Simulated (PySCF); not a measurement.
# CH3 (SMILES [CH3]): UTPSS/cc-pVTZ

Aim: the vertical doublet–quartet gap of CH3 at UTPSS/cc-pVTZ, from 2 runs. Input form: a Python script.

The results are computed with PySCF 2.14.0.

4 further runs of the same task are left out: 4 set aside as unsound or not needed. Runs told in other sessions of the task aren't counted.

**What is known from experiment.**

The values concern the free radical, except for two hyperfine splittings taken in condensed surroundings.

The adiabatic ionisation energy from ZEKE photoelectron spectroscopy of the gas-phase radical is 9.8380 ± 0.0004 eV, as compiled in [4]. Other reference works give 9.843 eV [5] and 9.84 eV [6] for the first ionisation energy.

The compiled electron affinity is 0.08 ± 0.03 eV [1]. Photoelectron imaging at 3.5 eV of a fragment from photodissociated pyruvate anions gave an adiabatic value of about 0.1 eV; the fragment was identified as CH₃⁻ with the help of a molecular dynamics simulation [2]. This is a consistency check rather than a finer measurement.

The compiled enthalpy of formation at 298 K is 145.7 kJ/mol [7] or 146.7 kJ/mol [8], and a standard value of 145.7 kJ/mol also appears in [9]. At 0 K it is 150.0 kJ/mol [8], the more direct counterpart of a calculation without thermal terms. At 298.16 K the gas has a compiled heat capacity Cp of 9.25 cal/(mol K) and an entropy of 46.38 cal/(mol K) [3].

The compiled H₂C–H dissociation energy is 462 kJ/mol [5], which matches a bond enthalpy near 298 K. A static well depth lies higher by roughly 30 kJ/mol, mainly because the radical loses zero-point energy when the bond breaks.

The radical is planar, with H–C–H angles of 120° [11]. Compiled C–H lengths are 1.074 Å [5], 1.079 Å [11] and 1.091 Å [10]. The last is unusually long against the accepted length of about 1.08 Å, and the other two are not a test at the level of a few thousandths of an ångström.

The isotropic ¹³C coupling, measured by EPR in liquid solution, is 3.85 mT as compiled in [13]. Out-of-plane vibration mixes carbon s character into the singly occupied orbital, so a calculation at the fixed planar geometry should fall below this value.

For CD₃, made by 248 nm photolysis of CD₃CN in a frozen ionic liquid at 50 K, the line separation is 3.3 G, against a quoted literature value of 3.4 G; the lines overlap the signal of another radical [12]. A calculated proton coupling must be divided by about 6.5 before its magnitude is compared.

Sources

[1] a printed reference work, on electron affinities of molecules and radicals
[2] "Photochemistry of the pyruvate anion produces CO2, CO, CH3–, CH3, and a low energy electron" (2022, doi:10.1038/s41467-022-28582-4)
[3] a printed reference work, on ab initio thermochemistry of hydrogen abstraction reactions
[4] a printed reference work, on photoelectron spectroscopy and thermochemistry of reactive organic molecules
[5] a printed reference work, on structure and properties of AH3 type molecules
[6] a printed reference work, on gas-phase proton affinities and ionisation energies
[7] a printed reference work, on hydrocarbon photochemistry in outer planet atmospheres
[8] a printed reference work, on gas-phase enthalpies of formation of atmospheric species
[9] a printed reference work, on standard thermodynamic properties of chemical substances
[10] a printed reference work, on fitting interatomic potentials for hydrocarbons
[11] a printed reference work, on INDO calculated versus experimental small molecule geometries
[12] "EPR Study of Radicals in Irradiated Ionic Liquids and Implications for the Radiation Stability of Ionic Liquid-Based Extraction Systems" (2007, arXiv:physics/0703027)
[13] a printed reference work, on EPR hyperfine couplings of sigma-type organic radicals

This is context; the session makes no direct comparison.

## (1) The structure to begin with

The species is CH3 (4 atoms), meant as a doublet with charge 0. As SMILES, `[CH3]`. Geometry: relaxed at PBE0-D4/def2-TZVP.

Bond lengths: C1–H2 1.080 Å, C1–H3 1.080 Å, C1–H4 1.080 Å. Angles: H2–C1–H3 120.0°, H2–C1–H4 120.0°, H3–C1–H4 120.0°.

## (2) A single-point energy at UTPSS/cc-pVTZ

start.xyz

```xyz
4

C      0.000000     0.000000     0.000000
H      0.091200     0.901900     0.587200
H     -0.883200    -0.167600    -0.598700
H      0.792000    -0.734300     0.011400
```

job.py

```python
# [CH3]
from pyscf import gto, dft

molecule = gto.Mole()
molecule.atom = 'start.xyz'
molecule.spin = 1
molecule.max_memory = 1860
molecule.basis = 'cc-pvtz'
molecule.verbose = 3
molecule.charge = 0
molecule.build()

mf = dft.UKS(molecule)
mf.xc = 'tpss'
mf.grids.level = 5
mf.conv_tol = 1e-10
mf.kernel()
if not mf.converged:
    mf = mf.newton().run(mf.mo_coeff, mf.mo_occ)

energy = mf.e_tot
print('E(%s) = %.9f' % ('TPSS', energy))
```

Started as:

```bash
$ OMP_NUM_THREADS=1 python job.py
```

Output:

```text
WARN: HOMO -0.216577751727129 >= LUMO -0.216577751727131

converged SCF energy = -39.8633958449417  <S^2> = 0.75508394  2S+1 = 2.0050775
E(TPSS) = -39.863395845
```

It took 15 s on 1 thread of Arm Neoverse V2, shared host; peak memory 0.39 GiB.

## (3) The quartet, same level

calc.py

```python
from pyscf import gto, dft

mol = gto.M(
    atom='''
C        0.000000       0.000000       0.000000
H        0.091200       0.901900       0.587200
H       -0.883200      -0.167600      -0.598700
H        0.792000      -0.734300       0.011400
''',
    verbose=3,
    spin=3,
    max_memory=1860,
    basis='cc-pvtz',
)

mf = dft.UKS(mol)
mf.xc = 'tpss'
mf.conv_tol = 1e-10
mf.grids.level = 5
mf.kernel()
if not mf.converged:
    mf = mf.newton().run(mf.mo_coeff, mf.mo_occ)

etot = mf.e_tot
print(f'total energy: {etot:.8f} hartree')
```

Started as:

```bash
$ OMP_NUM_THREADS=1 python calc.py
```

Output:

```text
WARN: HOMO 0.0202474235455306 >= LUMO -0.444445515120315

WARN: HOMO -0.0618439085710829 >= LUMO -0.463326217273561

WARN: HOMO -0.0451891471764956 >= LUMO -0.431730721497058

WARN: HOMO -0.041698424913351 >= LUMO -0.415193128831893

WARN: HOMO -0.0433977316662144 >= LUMO -0.417532944603531

WARN: HOMO -0.0431339081208968 >= LUMO -0.41679286426861

WARN: HOMO -0.0429347682091397 >= LUMO -0.415796982690232

WARN: HOMO -0.0426315372522996 >= LUMO -0.415250860605305

WARN: HOMO -0.0425699742354837 >= LUMO -0.415087301947677

WARN: HOMO -0.0425255579382053 >= LUMO -0.414929153288508

WARN: HOMO -0.0425415902524797 >= LUMO -0.41504084365091

WARN: HOMO -0.0425249992025147 >= LUMO -0.414976495082337

WARN: HOMO -0.0425283101364045 >= LUMO -0.415008895036488

WARN: HOMO -0.0425269679311651 >= LUMO -0.415001587941923

WARN: HOMO -0.042526947385447 >= LUMO -0.415001279337647

WARN: HOMO -0.0425270937123496 >= LUMO -0.415001254710115

converged SCF energy = -39.4620952965133  <S^2> = 3.7542069  2S+1 = 4.0021029
total energy: -39.46209530 hartree
```

Run time: 24 s. Hardware: 1 thread of Arm Neoverse V2, shared host; peak memory 0.39 GiB.

## (4) Outcome

Level: UTPSS/cc-pVTZ.

| quantity | value |
| --- | --- |
| doublet: total energy | -39.86340 Eh |
| doublet: dipole moment | 0.00 D |
| doublet: HOMO energy (highest over α and β) | -5.46 eV |
| doublet: LUMO energy (lowest over α and β) | -2.39 eV |
| doublet: ⟨S²⟩ | 0.755 |
| quartet: total energy | -39.46210 Eh |
| quartet: dipole moment | 1.34 D |
| quartet: HOMO energy (highest over α and β) | -1.16 eV |
| quartet: ⟨S²⟩ | 3.754 |
| vertical energy of the quartet above the doublet | 10.920 eV |

At this shape the quartet lies 10.92 eV (1054 kJ/mol) above the doublet. Mulliken charges (doublet) run from -0.32 on C1 to +0.11 on H2.
